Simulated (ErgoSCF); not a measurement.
# S2 (sulfur dimer) at 6 levels

Wanted: a comparison of 6 runs (UHF/STO-3G, UHF/3-21G, UHF/def2-SVP, UB3LYP/6-31G*, UPBE0/def2-SVP, USVWN5/pcseg-2) of S2 (sulfur dimer). 

The results are computed with ErgoSCF 3.8.

**What is known from experiment.**

Reference works put the equilibrium bond length of gaseous S₂ at 1.889 Å [7] and, rounded, 1.89 Å [8]. The harmonic stretching constant is 725.68 cm⁻¹ for ³²S₂ [7], with 725.6 cm⁻¹ also tabulated [8]; both are harmonic constants, not observed fundamentals. For dissociation into two sulfur atoms, compilations give 102.6 kcal/mol at 298 K [4], a figure that recurs as the S–S bond energy [5], and a D₀ of 4.38 eV [6]. D₀ is counted from the lowest vibrational level to ground-state atoms. A well depth calculated without spin-orbit coupling should therefore exceed it by about 0.09 eV, half from zero-point energy and half from the spin-orbit splitting of the atoms. The compiled enthalpy of formation of the gas is 30.80 ± 0.2 kcal/mol at 0 K [1] and 31.02 kcal/mol at 298.15 K, the latter relative to rhombic sulfur [2]; a third table has 129.03 kJ/mol [3], which falls between them. These enthalpies involve the solid element as well as the molecule, so the dissociation energy is the more direct comparison for a molecular calculation.

The first ionisation energy is compiled as 9.36 eV [9] and 9.4 eV [8], while a photoelectron value of 9.38 eV is quoted from earlier work [10]. The compiled electron affinity is 1.66 eV [11]. Double ionisation was measured by electron-ion coincidence spectroscopy on an effusive vapour from heated HgS, with ion selection used to exclude mercury contamination [10]. Spectra taken at photon energies of 40.81 and 90 eV were very similar and place vertical double ionisation at 27.3 ± 0.8 eV, leading to the ¹Σg⁺ state formed by removing the two outermost πg electrons [10]. By comparison with calculations, the next two dication states were assigned as 1 ³Σu⁺, a weak shoulder with an energy of 28.8 ± 0.8 eV, and 1 ³Δu, a stronger peak near 30.0 ± 0.8 eV [10]. In the charge-separated channel, which yields S⁺ + S⁺, the most prominent feature lies at 30.9 ± 0.8 eV and was identified as 1 ³Πg [10]. The error ranges of neighbouring dication states overlap.

Sources

[1] a printed reference work, on enthalpies of formation of small gas molecules
[2] a printed reference work, on heats and free energies of formation of compounds
[3] a printed reference work, on thermochemical and exergy tables of inorganic chemicals
[4] a printed reference work, on bond dissociation energies of gaseous molecules
[5] a printed reference work, on lone pairs, electronegativity and diatomic bond energies
[6] a printed reference work, on spectroscopic constants of diatomic molecules
[7] a printed reference work, on spectroscopic constants of diatomic molecules
[8] a printed reference work, on atomic polarizabilities and spectroscopic constants of diatomic molecules
[9] a printed reference work, on ionic radii, ionisation potentials and electron affinities
[10] "An experimental and theoretical characterization of the electronic structure of doubly ionised disulfur" (2022, doi:10.1038/s41598-022-16327-8)
[11] a printed reference work, on molecular dipole moments, polarizabilities and electron affinities

This is context; the session makes no direct comparison.

## 1. The structure to begin with

The species is S2 (2 atoms), meant as a triplet with charge 0. As SMILES, `S=S`. The bond length is the measured one.

Bond lengths: S1–S2 1.889 Å.

## 2. A single-point energy at UHF/STO-3G (run 1)

The input, job.ego:

```
set_nthreads("env")
molecule_inline Angstrom
S  0.000000 0.000000 0.000000
S  0.000000 0.000000 1.889200
EOF
spin_polarization = 2
basis = "STO-3G"
scf.output_mulliken_pop = 1
tmpdir = "."
scf.max_number_of_iterations = 120
scf.use_diagonalization = 1
run "HF"
```

The basis set STO-3G is read from a file made from the Basis Set Exchange's data (not shown).

Started as:

```bash
$ ergo job.ego
```

Output:

```text
[...]
INSC SCF_general constructor, number of basis functions: 18
[...]
INSC Energy   1 =       -778.00583449962
[...]
INDE E_LUMO =          0.18574918265
[...]
INSC Energy   7 =       -786.31972836634  ( diff     -0.000000001162334 )
[...]
RESC CONVERGED after   7 iterations.
RESC FINAL ENERGY:       -786.31972836634
RESC FINAL <S2> =          2.00317859244
[...]
INSC SCF: dipole_moment_x [atomic units] =      -0.00000000
INSC SCF: dipole_moment_y [atomic units] =       0.00000000
INSC SCF: dipole_moment_z [atomic units] =      -0.00000000
[...]
```

Run time: 0.76 s. Hardware: 1 thread of Arm Neoverse V1, shared host; peak memory 0.26 GiB.

## 3. The energy at UHF/3-21G (run 2)

The input, mol.xyz:

```xyz
2

S      0.000000     0.000000     0.000000
S      0.000000     0.000000     1.889200
```

The input, ergo.in:

```
set_nthreads("env")
scf.max_number_of_iterations = 120
scf.output_mulliken_pop = 1
spin_polarization = 2
tmpdir = "."
scf.use_diagonalization = 1
basis = "3-21G"
molecule "mol.xyz"
run "HF"
```

The basis set 3-21G is read from a file made from the Basis Set Exchange's data (not shown).

Started as:

```bash
$ ergo ergo.in
```

Output:

```text
[...]
INSC SCF_general constructor, number of basis functions: 26
[...]
INSC Energy   1 =       -621.13173332253
[...]
INDE E_LUMO =         -0.01274582493
[...]
INSC Energy  10 =       -791.09325195414  ( diff     -0.000000000036607 )
[...]
RESC CONVERGED after  10 iterations.
RESC FINAL ENERGY:       -791.09325195414
RESC FINAL <S2> =          2.01612585500
[...]
INSC SCF: dipole_moment_x [atomic units] =       0.00000000
INSC SCF: dipole_moment_y [atomic units] =      -0.00000000
INSC SCF: dipole_moment_z [atomic units] =      -0.00000000
[...]
```

Wall time 0.98 s (1 thread of Arm Neoverse V1, shared host); peak memory 0.26 GiB.

Runs 3 to 4 aren't shown in full; the table further down has their settings and results.

## 4. A single-point energy at UPBE0/def2-SVP (run 5)

The input, molecule.xyz:

```xyz
2
S2
S      0.000000     0.000000     0.000000
S      0.000000     0.000000     1.889200
```

The input, input.ego:

```
set_nthreads(1)
molecule "molecule.xyz"
XC.angint = 41
spin_polarization = 2
scf.max_number_of_iterations = 120
scf.output_mulliken_pop = 1
tmpdir = "."
XC.radint = 1e-11
scf.use_diagonalization = 1
XC.sparse_mode = 0
charge = 0
basis = "def2-SVP"
run "PBE0"
```

The basis set def2-SVP is read from a file made from the Basis Set Exchange's data (not shown).

Started as:

```bash
$ ergo input.ego
```

Output:

```text
[...]
INDF Weighted mixed functional:
[...]
INSC Energy   1 =       -508.93362658950
[...]
INDE E_LUMO =         -0.12689042643
[...]
INSC Energy  10 =       -795.83689989742  ( diff     -0.000000000026375 )
[...]
RESC CONVERGED after  10 iterations.
RESC FINAL ENERGY:       -795.83689989742
RESC FINAL <S2> =          2.00513347654
[...]
INSC SCF: dipole_moment_x [atomic units] =       0.00000000
INSC SCF: dipole_moment_y [atomic units] =      -0.00000000
INSC SCF: dipole_moment_z [atomic units] =       0.00000000
[...]
```

It took 3.6 s on 1 thread of Arm Neoverse V1, shared host; peak memory 0.26 GiB.

## 5. The energy at USVWN5/pcseg-2 (run 6)

The input, input.ego:

```
set_nthreads("env")
molecule_inline
S    0.00000000   0.00000000   0.00000000
S    0.00000000   0.00000000   3.57007059
EOF
XC.angint = 41
basis = "pcseg-2"
tmpdir = "."
scf.max_number_of_iterations = 120
XC.sparse_mode = 0
scf.output_mulliken_pop = 1
XC.radint = 1e-11
spin_polarization = 2
scf.use_diagonalization = 1
charge = 0
run "SVWN5"
```

The basis set pcseg-2 is read from a file made from the Basis Set Exchange's data (not shown).

Started as:

```bash
$ ergo input.ego
```

Output:

```text
[...]
INSC SCF_general constructor, number of basis functions: 68
[...]
INSC Energy   1 =       -363.17602402899
[...]
INDE E_LUMO =         -0.17581627099
[...]
INSC Energy  11 =       -793.68661199275  ( diff     -0.000000000008299 )
[...]
RESC CONVERGED after  11 iterations.
RESC FINAL ENERGY:       -793.68661199275
RESC FINAL <S2> =          2.00190627907
[...]
INSC SCF: dipole_moment_x [atomic units] =      -0.00000000
INSC SCF: dipole_moment_y [atomic units] =       0.00000000
INSC SCF: dipole_moment_z [atomic units] =       0.00000001
[...]
```

Wall time 8.4 s (1 thread of Arm Neoverse V1, shared host); peak memory 0.26 GiB.

## 6. Overview of the runs

```csv
run,level,integration grid,radint,angular grid order,energy (Eh),dipole moment (D),⟨S²⟩,wall time
1,UHF/STO-3G,–,–,–,-786.319728,0.00,2.003,0.76 s
2,UHF/3-21G,–,–,–,-791.093252,0.00,2.016,0.98 s
3,UHF/def2-SVP,–,–,–,-794.801384,0.00,2.026,2.6 s
4,UB3LYP/6-31G* (spherical functions),Turbo,1e-11,41,-796.356095,0.00,2.005,4.8 s
5,UPBE0/def2-SVP,Turbo,1e-11,41,-795.836900,0.00,2.005,3.6 s
6,USVWN5/pcseg-2,Turbo,1e-11,41,-793.686612,0.00,2.002,8.4 s
```

## 7. What came out

| quantity | value |
| --- | --- |
| run 6: total energy | -793.68661 Eh |
| run 6: dipole moment | 0.00 D |
| run 6: ⟨S²⟩ | 2.002 |

What this shows: Totals of different functionals can't be ranked against each other. All runs together took 21 s, the longest 8.4 s.
